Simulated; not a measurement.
# Sn: a strain scan

Aim: for Sn, strain the cell along the Voigt pattern (0, 1, 0, 0, 0, 0).

Computed with an electronic-structure code (DFT PBE, scalar-relativistic, plane waves, PAW, unless a step's input says otherwise).

### 1 The structure to begin with

It takes space group Fd-3m (No. 227, cubic). Conventional cell: a = 6.491 Å, b = 6.491 Å, c = 6.491 Å, α = 90.00°, β = 90.00°, γ = 90.00°. Sn (site symmetry -43m) is surrounded by 4 Sn at 2.81 Å.

As a file:

```
Sn
1.0
     0.00000    3.24560    3.24560
     3.24560    0.00000    3.24560
     3.24560    3.24560    0.00000
Sn
2
Direct
  0.50000 0.50000 0.50000
  0.75000 0.75000 0.75000
```

No relaxation comes first: the listed cell is the starting point.

### 2 The reference cell

The reference gives a free energy of -12048.3764 eV, pressure 3.21 GPa, largest force 0.000 eV/Å and gap on the mesh none (metal). It was computed beforehand with the settings of the runs below.

### 3 Next: a strain scan

The cell is strained by ε times the Voigt pattern (0, 1, 0, 0, 0, 0) (xx, yy, zz, yz, xz, xy; engineering shear), with fractional coordinates fixed (clamped ions). The stress on the pattern is the sum of the stress components weighted by it, tension positive.

### 4 Point ε = -0.0200

Input file input.yaml:

```yaml
crystal:
  lattice:
    - [0.0, 3.180688, 3.2456]
    - [3.2456, 0.0, 3.2456]
    - [3.2456, 3.180688, 0.0]
  atoms:
    - { symbol: Sn, position: [0.5, 0.5, 0.5] }
    - { symbol: Sn, position: [0.75, 0.75, 0.75] }
basis:
  ecutwfc: 420
kpoints:
  mp_grid: { grid: [12, 12, 12] }
hamiltonian:
  xc: pbe
scf:
  occupations: { method: gaussian, width: 0.15 }
output:
  forces: true
  stress: true
  eigenvalues: true
```

Run with:

```sh
dft run input.yaml --threads 1 --pin off --max-ram 2560MiB --backend cpu --events-out ev --progress --plain --runs-dir out
```

### 5 At ε = 0.0150

Changes to input.yaml since step 4:

```diff
@@ -2,5 +2,5 @@
   lattice:
-    - [0.0, 3.180688, 3.2456]
+    - [0.0, 3.294284, 3.2456]
     - [3.2456, 0.0, 3.2456]
-    - [3.2456, 3.180688, 0.0]
+    - [3.2456, 3.294284, 0.0]
   atoms:
```

### 6 ε = -0.0100

Changes to input.yaml since step 5:

```diff
@@ -2,5 +2,5 @@
   lattice:
-    - [0.0, 3.294284, 3.2456]
+    - [0.0, 3.213144, 3.2456]
     - [3.2456, 0.0, 3.2456]
-    - [3.2456, 3.294284, 0.0]
+    - [3.2456, 3.213144, 0.0]
   atoms:
```

### 7 Point ε = 0.0050

Changes to input.yaml since step 6:

```diff
@@ -2,5 +2,5 @@
   lattice:
-    - [0.0, 3.213144, 3.2456]
+    - [0.0, 3.261828, 3.2456]
     - [3.2456, 0.0, 3.2456]
-    - [3.2456, 3.213144, 0.0]
+    - [3.2456, 3.261828, 0.0]
   atoms:
```

### 8 Point ε = 0.0200

Changes to input.yaml since step 7:

```diff
@@ -2,5 +2,5 @@
   lattice:
-    - [0.0, 3.261828, 3.2456]
+    - [0.0, 3.310512, 3.2456]
     - [3.2456, 0.0, 3.2456]
-    - [3.2456, 3.261828, 0.0]
+    - [3.2456, 3.310512, 0.0]
   atoms:
```

### 9 ε = -0.0150

Changes to input.yaml since step 8:

```diff
@@ -2,5 +2,5 @@
   lattice:
-    - [0.0, 3.310512, 3.2456]
+    - [0.0, 3.196916, 3.2456]
     - [3.2456, 0.0, 3.2456]
-    - [3.2456, 3.310512, 0.0]
+    - [3.2456, 3.196916, 0.0]
   atoms:
```

### 10 ε = 0.0100

Changes to input.yaml since step 9:

```diff
@@ -2,5 +2,5 @@
   lattice:
-    - [0.0, 3.196916, 3.2456]
+    - [0.0, 3.278056, 3.2456]
     - [3.2456, 0.0, 3.2456]
-    - [3.2456, 3.196916, 0.0]
+    - [3.2456, 3.278056, 0.0]
   atoms:
```

### 11 ε = -0.0050

Changes to input.yaml since step 10:

```diff
@@ -2,5 +2,5 @@
   lattice:
-    - [0.0, 3.278056, 3.2456]
+    - [0.0, 3.229372, 3.2456]
     - [3.2456, 0.0, 3.2456]
-    - [3.2456, 3.278056, 0.0]
+    - [3.2456, 3.229372, 0.0]
   atoms:
```

### 12 At ε = 0.0175

Changes to input.yaml since step 11:

```diff
@@ -2,5 +2,5 @@
   lattice:
-    - [0.0, 3.229372, 3.2456]
+    - [0.0, 3.302398, 3.2456]
     - [3.2456, 0.0, 3.2456]
-    - [3.2456, 3.229372, 0.0]
+    - [3.2456, 3.302398, 0.0]
   atoms:
```

(Steps that only read results are left out.)

Before running it: what results should come out? Wanted: slope of the stress at ε = 0, over ±0.0050.

**Answer**, as computed:

| quantity | value |
| --- | --- |
| slope of the stress at ε = 0, over ±0.0050 | 70 GPa |

**Reading.** The slope of the stress at zero strain, 70 GPa, estimates C22 with clamped ions in this Cartesian frame; letting the atoms relax could not make it stiffer. The reference stands under 3.2 GPa, so this is no zero-stress constant. The energy drops below the reference, by 10.8 meV/atom at ε = 0.0200; the cell was taken as given and not relaxed at this level. Compression costs more than tension: 16.8 against -10.8 meV/atom at the ends.

**Sources of the measured values.**

Gray tin (α-Sn): measured properties of the diamond-structure phase

In gray tin each atom is bound covalently to four tetrahedral neighbours in the diamond structure (Fd-3m), and reference works give a cubic lattice constant of 6.4892 Å at room temperature [4] and a density of 5.75 g/cm³ [7]. This open structure is the stable one only below the transition to metallic white tin at 286.2 K, so gray tin at room temperature is metastable.

The two phases lie close in energy. Forming gray tin from white tin at the transition has a compiled enthalpy of −2.25 kJ/mol [2]. That figure includes the thermal and zero-point energies of both phases, whose difference is not negligible beside so small a quantity, and it should not be equated with a static energy difference.

The lattice vibrations were measured on a bulk crystal at 90 K by inelastic neutron scattering, and the frequencies are quoted here from a compilation. The optical mode at Γ lies at 6.00 ± 0.06 THz [1]. At X the modes are TA 1.25 ± 0.06, LA/LO 4.67 ± 0.06 and TO 5.51 ± 0.08 THz; at L they are TA 1.00 ± 0.04, LA 4.15 ± 0.04, LO 4.89 ± 0.08 and TO 5.74 ± 0.12 THz [1]. The compiled molar heat capacity at constant pressure is 19.09 J/(mol K) at 100 K [1] and 25.656 J/(mol K) at the transition [2]. A compiled standard entropy of 44.8 J/(mol K) [8] is slightly above the usual value, near 44.

The bonding leaves no gap between filled and empty states: the compiled band gap at 300 K is 0.0 eV [6], as expected of a zero-gap semimetal. The light electron at Γ8 has a density-of-states mass of 0.0236 ± 0.0002 m₀ at 1.3 K [10]. Interband magnetoreflection gives hole masses of 0.195 m₀ at Γ8 and 0.058 m₀ at Γ7 [10]. Infrared reflectance at room temperature gives a high-frequency dielectric constant of 24 [9].

At higher energies, reflectance shows a valence-band splitting of 0.47 eV in the E1 peak [14]. The same compilation places the X4 to X1 transition at 3.5 eV at room temperature [14], but this is an old assignment of the E2 peak, and the number is safer as a peak position than as a level separation at X.

One value comes from a strained film. For 20 nm of α-Sn grown by molecular-beam epitaxy on InSb(100), under about 0.22 % in-plane compression, conversion electron Mössbauer spectroscopy at room temperature gives a ¹¹⁹Sn isomer shift of 2.13 ± 0.01 mm/s relative to SnO₂ [5]. The α-Sn peak dominates the spectra, with a small SnO₂ peak beside it [5].

Some values filed under gray tin belong to white tin and are no test of the diamond structure. Among them are the superconducting critical temperature of 3.722 ± 0.001 K [13], the resistivity of 11.4 × 10⁻⁶ Ω cm at 20 °C [11] and the sublimation enthalpy of 301.2 ± 1.7 kJ/mol at 298.15 K [3]. A linear expansion coefficient of 21.2 × 10⁻⁶ /K at room temperature [12] probably belongs there too, since gray tin expands far less.

Sources

[1] a printed reference work, on heat capacities and phonon frequencies of group IV semiconductors
[2] a printed reference work, on thermodynamic properties of polymorphic elements and minerals
[3] a printed reference work, on standard thermochemical values of elements and compounds
[4] a printed reference work, on crystal structure and properties of common semiconductors
[5] "Structural and electronic properties of the pure and stable elemental 3D topological Dirac semimetal $\alpha$-Sn" (2019, arXiv:1912.01470)
[6] a printed reference work, on band gaps and properties of common semiconductors
[7] a printed reference work, on properties of elemental and III-V semiconductors
[8] a printed reference work, on standard thermodynamic properties of inorganic and organic substances
[9] a printed reference work, on dielectric, optical and structural data of semiconductors
[10] a printed reference work, on effective masses and transport in group IV semiconductors
[11] a printed reference work, on electrical resistivities of metals, alloys and insulators
[12] a printed reference work, on dielectric and thermal expansion data for electronic materials
[13] a printed reference work, on critical temperatures and properties of superconducting elements
[14] a printed reference work, on interband reflectance and modulation spectroscopy of semiconductors

Cost: 10 of the runs behind this (PBE single point; inputs of 2 atoms) needed 3.2 to 5.5 s of wall time each (median 5.1 s), on one thread of Intel Xeon 6975P-C (Granite Rapids). The hosts were shared, and the program was a development build.
